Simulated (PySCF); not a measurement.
# SiCl4 (silicon tetrachloride) at B2PLYP/6-31G(d) (spherical functions)

What is the vertical ionisation energy of SiCl4 (silicon tetrachloride) at B2PLYP/6-31G* (spherical functions)? 

The results are computed with PySCF 2.14.0.

**Experimental background.**

Silicon tetrachloride is a tetrahedral molecule, described here mainly in the gas phase by values compiled in reference works, which serve for orientation rather than as fine tests. The Si–Cl bond length is 202.0 pm [5].

Photoelectron spectroscopy of the valence shell gives an adiabatic ionisation energy of 11.79 ± 0.01 eV for the 1t₁ orbital [1]. The vertical value for the same orbital is 12.12 ± 0.02 eV [1], which is 0.33 eV higher, so the two should not be interchanged in a comparison. Further vertical energies include 13.03 ± 0.03 eV for 3t₂, 15.27 ± 0.01 eV for 2t₂ and 18.10 ± 0.02 eV for 2a₁ [1].

In the core region, the Si 2p binding energy of the gas is 110.3 eV, also from photoelectron spectroscopy [7]. Spin–orbit coupling, absent from a scalar-relativistic calculation, places 2p₃/₂ roughly 0.2 eV below the weighted mean of the Si 2p level and 2p₁/₂ roughly 0.4 eV above it.

The compiled vibrational frequencies, which probably come from Raman spectra of the liquid, are 150 cm⁻¹ for the doubly degenerate bend, 221 cm⁻¹ for the triply degenerate bend and 424 cm⁻¹ for the symmetric stretch [8]. For the triply degenerate stretch the same compilation gives 608 cm⁻¹ [8], an older value that is low beside the usual gas-phase one near 620 cm⁻¹.

The enthalpy of formation of the gas from the elements is tabulated as −657.0 kJ/mol [2] and as −662.75 kJ/mol [3], a difference of 5.75 kJ/mol. An older compiled value at 298.15 K, −150 ± 1 kcal/mol [4], is about 30 to 35 kJ/mol less negative than these, well outside its stated uncertainty, and is doubtful.

The tabulated mean Si–Cl bond energy is 381 kJ/mol [6], which is low beside the mean of roughly 400 kJ/mol that follows from the first two formation enthalpies above. It is also well below the energy needed to remove the first chlorine atom from SiCl₄ and is not to be compared with a calculated first dissociation energy.

Sources

[1] a printed reference work, on photoelectron ionization energies of small inorganic molecules
[2] a printed reference work, on standard thermodynamic data of inorganic and organic substances
[3] a printed reference work, on thermochemical and exergy tables of inorganic chemicals
[4] a printed reference work, on thermodynamic tables of gaseous halides and elements
[5] a printed reference work, on bond lengths and angles of period 3 molecules
[6] a printed reference work, on properties and production of silicon halides
[7] a printed reference work, on core-level binding energies from photoelectron spectroscopy
[8] a printed reference work, on molecular constants of gaseous chlorine compounds

This is context; the session makes no direct comparison.

### 1 The structure to begin with

SiCl4: 5 atoms, total charge 0, spin state singlet. SMILES: `Cl[Si](Cl)(Cl)Cl`. The coordinates come from a PBE0-D4/def2-TZVP relaxation.

Bond lengths: Cl1–Si2 2.021 Å, Si2–Cl3 2.022 Å, Si2–Cl4 2.022 Å, Si2–Cl5 2.021 Å. Angles: Cl1–Si2–Cl3 109.5°, Cl1–Si2–Cl4 109.5°, Cl1–Si2–Cl5 109.5°, Cl3–Si2–Cl4 109.5°, Cl3–Si2–Cl5 109.5°, Cl4–Si2–Cl5 109.5°.

### 2 A single-point energy at B2PLYP/6-31G(d) (spherical functions)

Input file mol.xyz:

```xyz
5
Cl4Si
Cl    -0.962600    -0.087600     1.762300
Si     0.010000    -0.014700    -0.008300
Cl     1.655400    -1.185900     0.078100
Cl    -1.212100    -0.676900    -1.476100
Cl     0.559300     1.891400    -0.397500
```

Input file input.py:

```python
from pyscf import gto, dft, mp

mol = gto.M(
    atom='mol.xyz',
    verbose=4,
    spin=0,
    basis='6-31g*',
    max_memory=1860,
)

mf = dft.RKS(mol)
mf.xc = '0.53*HF + 0.47*B88, 0.73*LYP'
mf.grids.level = 4
mf.conv_tol = 1e-10
mf.kernel()
if not mf.converged:
    mf = mf.newton().run(mf.mo_coeff, mf.mo_occ)

pt = mp.MP2(mf, frozen=25).run()
e_tot = mf.e_tot + 0.27 * pt.e_corr
print('PT2 part  %.8f' % (0.27 * pt.e_corr))
print('E(%s) = %.9f' % ('B2PLYP', e_tot))
```

Launch:

```sh
$ OMP_NUM_THREADS=1 python input.py
```

Log:

```text
PySCF version 2.14.0

[INPUT] num. atoms = 5
[INPUT] num. electrons = 82
[INPUT] charge = 0
[INPUT] spin (= nelec alpha-beta = 2S) = 0
[INPUT] symmetry False subgroup None
[INPUT] Mole.unit = angstrom
[INPUT] Symbol           X                Y                Z      unit          X                Y                Z       unit  Magmom
[INPUT]  1 Cl    -0.962600000000  -0.087600000000   1.762300000000 AA   -1.819050367506  -0.165540008512   3.330264349321 Bohr   0.0
[INPUT]  2 Si     0.010000000000  -0.014700000000  -0.008300000000 AA    0.018897261246  -0.027778974031  -0.015684726834 Bohr   0.0
[INPUT]  3 Cl     1.655400000000  -1.185900000000   0.078100000000 AA    3.128252626605  -2.241026211122   0.147587610329 Bohr   0.0
[INPUT]  4 Cl    -1.212100000000  -0.676900000000  -1.476100000000 AA   -2.290537035585  -1.279155613718  -2.789424732470 Bohr   0.0
[INPUT]  5 Cl     0.559300000000   1.891400000000  -0.397500000000 AA    1.056923821469   3.574227992002  -0.751166134515 Bohr   0.0

nuclear repulsion = 527.177977608465
number of shells = 40
number of NR pGTOs = 255
number of NR cGTOs = 90
basis = 6-31g*
ecp = {}

******** <class 'pyscf.dft.rks.RKS'> ********
method = RKS
initial guess = minao
damping factor = 0
level_shift factor = 0
DIIS = <class 'pyscf.scf.diis.CDIIS'>
diis_start_cycle = 1
diis_space = 8
diis_damp = 0
SCF conv_tol = 1e-10
SCF conv_tol_grad = None
SCF max_cycles = 50
direct_scf = True
direct_scf_tol = 1e-13
XC library pyscf.dft.libxc version 7.0.0
    S. Lehtola, C. Steigemann, M. J.T. Oliveira, and M. A.L. Marques.,  SoftwareX 7, 1–5 (2018)
XC functionals = 0.53*HF + 0.47*B88, 0.73*LYP
    A. D. Becke.,  Phys. Rev. A 38, 3098 (1988)
    C. Lee, W. Yang, and R. G. Parr.,  Phys. Rev. B 37, 785 (1988)
    B. Miehlich, A. Savin, H. Stoll, and H. Preuss.,  Chem. Phys. Lett. 157, 200 (1989)
radial grids:
    Treutler-Ahlrichs [JCP 102, 346 (1995); DOI:10.1063/1.469408] (M4) radial grids

becke partition: Becke, JCP 88, 2547 (1988); DOI:10.1063/1.454033
pruning grids: <function nwchem_prune>
grids dens level: 4
symmetrized grids: False
atomic radii adjust function: <function treutler_atomic_radii_adjust>
small_rho_cutoff = 0
Set gradient conv threshold to 1e-05
Initial guess from minao.
tot grids = 143680
init E= -2130.17765377407
  HOMO = -0.390849598718237  LUMO = -0.014510857199193  gap/eV = 10.24070
cycle= 1 E= -2129.40062849286  delta_E= 0.777  |g|= 0.499  |ddm|= 2.43
  HOMO = -0.401325995906852  LUMO = -0.0247265097615261  gap/eV = 10.24779
cycle= 2 E= -2129.40837004325  delta_E= -0.00774  |g|= 0.498  |ddm|= 1.26
  HOMO = -0.397495370556125  LUMO = 0.0265194416619114  gap/eV = 11.53803
cycle= 3 E= -2129.47905807013  delta_E= -0.0707  |g|= 0.0192  |ddm|= 0.614
  HOMO = -0.400896008874601  LUMO = 0.0262605066492119  gap/eV = 11.62352
cycle= 4 E= -2129.4791949711  delta_E= -0.000137  |g|= 0.00634  |ddm|= 0.0348
  HOMO = -0.399539664974222  LUMO = 0.0279891912756345  gap/eV = 11.63365
cycle= 5 E= -2129.47920903122  delta_E= -1.41e-05  |g|= 0.000919  |ddm|= 0.0121
  HOMO = -0.399757256396671  LUMO = 0.0277226040610015  gap/eV = 11.63232
cycle= 6 E= -2129.47920940879  delta_E= -3.78e-07  |g|= 8.81e-05  |ddm|= 0.00201
  HOMO = -0.399748072085848  LUMO = 0.027735944122135  gap/eV = 11.63243
cycle= 7 E= -2129.47920941469  delta_E= -5.9e-09  |g|= 1.38e-05  |ddm|= 0.000313
  HOMO = -0.399747938402232  LUMO = 0.027737669270774  gap/eV = 11.63248
cycle= 8 E= -2129.4792094148  delta_E= -1.05e-10  |g|= 1.33e-06  |ddm|= 3.81e-05
  HOMO = -0.399747914411598  LUMO = 0.0277375725980924  gap/eV = 11.63247
cycle= 9 E= -2129.4792094148  delta_E= -5.46e-12  |g|= 1.26e-07  |ddm|= 2.79e-06
  HOMO = -0.399747951072587  LUMO = 0.0277375425008091  gap/eV = 11.63247
Extra cycle  E= -2129.47920941479  delta_E= 1.46e-11  |g|= 8.46e-08  |ddm|= 3.23e-07
converged SCF energy = -2129.47920941479

******** <class 'pyscf.mp.mp2.RMP2'> ********
nocc = 16, nmo = 65
frozen orbitals 25
E(RMP2) = -2130.19462139579  E_corr = -0.715411981007318
E(SCS-RMP2) = -2130.16764642863  E_corr = -0.688437013841683
E_corr(same-spin) = -0.196220034654344
E_corr(oppo-spin) = -0.519191946352973
PT2 part  -0.19316123
E(B2PLYP) = -2129.672370650
```

It took 15 s on 1 thread of Arm Neoverse V1, shared host; peak memory 0.47 GiB.

### 3 The doublet cation

Input file input.py:

```python
from pyscf import gto, dft, mp

system = gto.Mole()
system.atom = '''
Cl    -0.962600    -0.087600     1.762300
Si     0.010000    -0.014700    -0.008300
Cl     1.655400    -1.185900     0.078100
Cl    -1.212100    -0.676900    -1.476100
Cl     0.559300     1.891400    -0.397500
'''
system.verbose = 3
system.spin = 1
system.charge = 1
system.max_memory = 1860
system.basis = '6-31g*'
system.build()

calc0 = dft.UKS(system, xc='0.53*HF + 0.47*B88, 0.73*LYP')
calc0.conv_tol = 1e-10
calc0.grids.level = 4
calc0.kernel()
if not calc0.converged:
    calc0 = calc0.newton().run(calc0.mo_coeff, calc0.mo_occ)

pt = mp.MP2(calc0, frozen=25).run()
e_final = calc0.e_tot + 0.27 * pt.e_corr
print('PT2 part  %.8f' % (0.27 * pt.e_corr))
print('E(%s) = %.9f' % ('B2PLYP', e_final))
```

Launch:

```sh
$ OMP_NUM_THREADS=1 python input.py
```

Log:

```text
WARN: HOMO -0.390849598718239 >= LUMO -0.390849598718235

converged SCF energy = -2129.04065430228  <S^2> = 0.76259062  2S+1 = 2.0125512
E(UMP2) = -2129.78497040521  E_corr = -0.74431610292798
E(SCS-UMP2) = -2129.75353925832  E_corr = -0.712884956036328
PT2 part  -0.20096535
E(B2PLYP) = -2129.241619650
```

Wall time 97 s (1 thread of Arm Neoverse V1, shared host); peak memory 0.48 GiB.

### 4 Outcome

At B2PLYP/6-31G* (spherical functions), 25 core orbitals frozen:

```
                                                                quantity           value
                                             singlet SiCl4: total energy  -2129.67237 Eh
                                 singlet SiCl4: dipole moment (SCF part)          0.00 D
                        singlet SiCl4: HOMO energy (SCF part's orbitals)       -10.88 eV
                        singlet SiCl4: LUMO energy (SCF part's orbitals)         0.75 eV
                      singlet SiCl4: HOMO–LUMO gap (SCF part's orbitals)        11.63 eV
                                            doublet cation: total energy  -2129.24162 Eh
doublet cation: HOMO energy (SCF part's orbitals) (highest over α and β)       -15.86 eV
 doublet cation: LUMO energy (SCF part's orbitals) (lowest over α and β)       -12.99 eV
                                                    doublet cation: ⟨S²⟩           0.763
                      vertical ionisation energy (to the doublet cation)       11.721 eV
```

What this shows: Removing an electron at fixed nuclei costs 11.72 eV (270 kcal/mol). The negative HOMO energy of the first species, 10.88 eV, lies 0.84 eV below that difference. Mulliken charges (singlet SiCl4) run from -0.18 on Cl1 to +0.71 on Si2. Mulliken charges (doublet cation) run from -0.05 on Cl5 to +0.62 on Si2; they depend strongly on the basis.
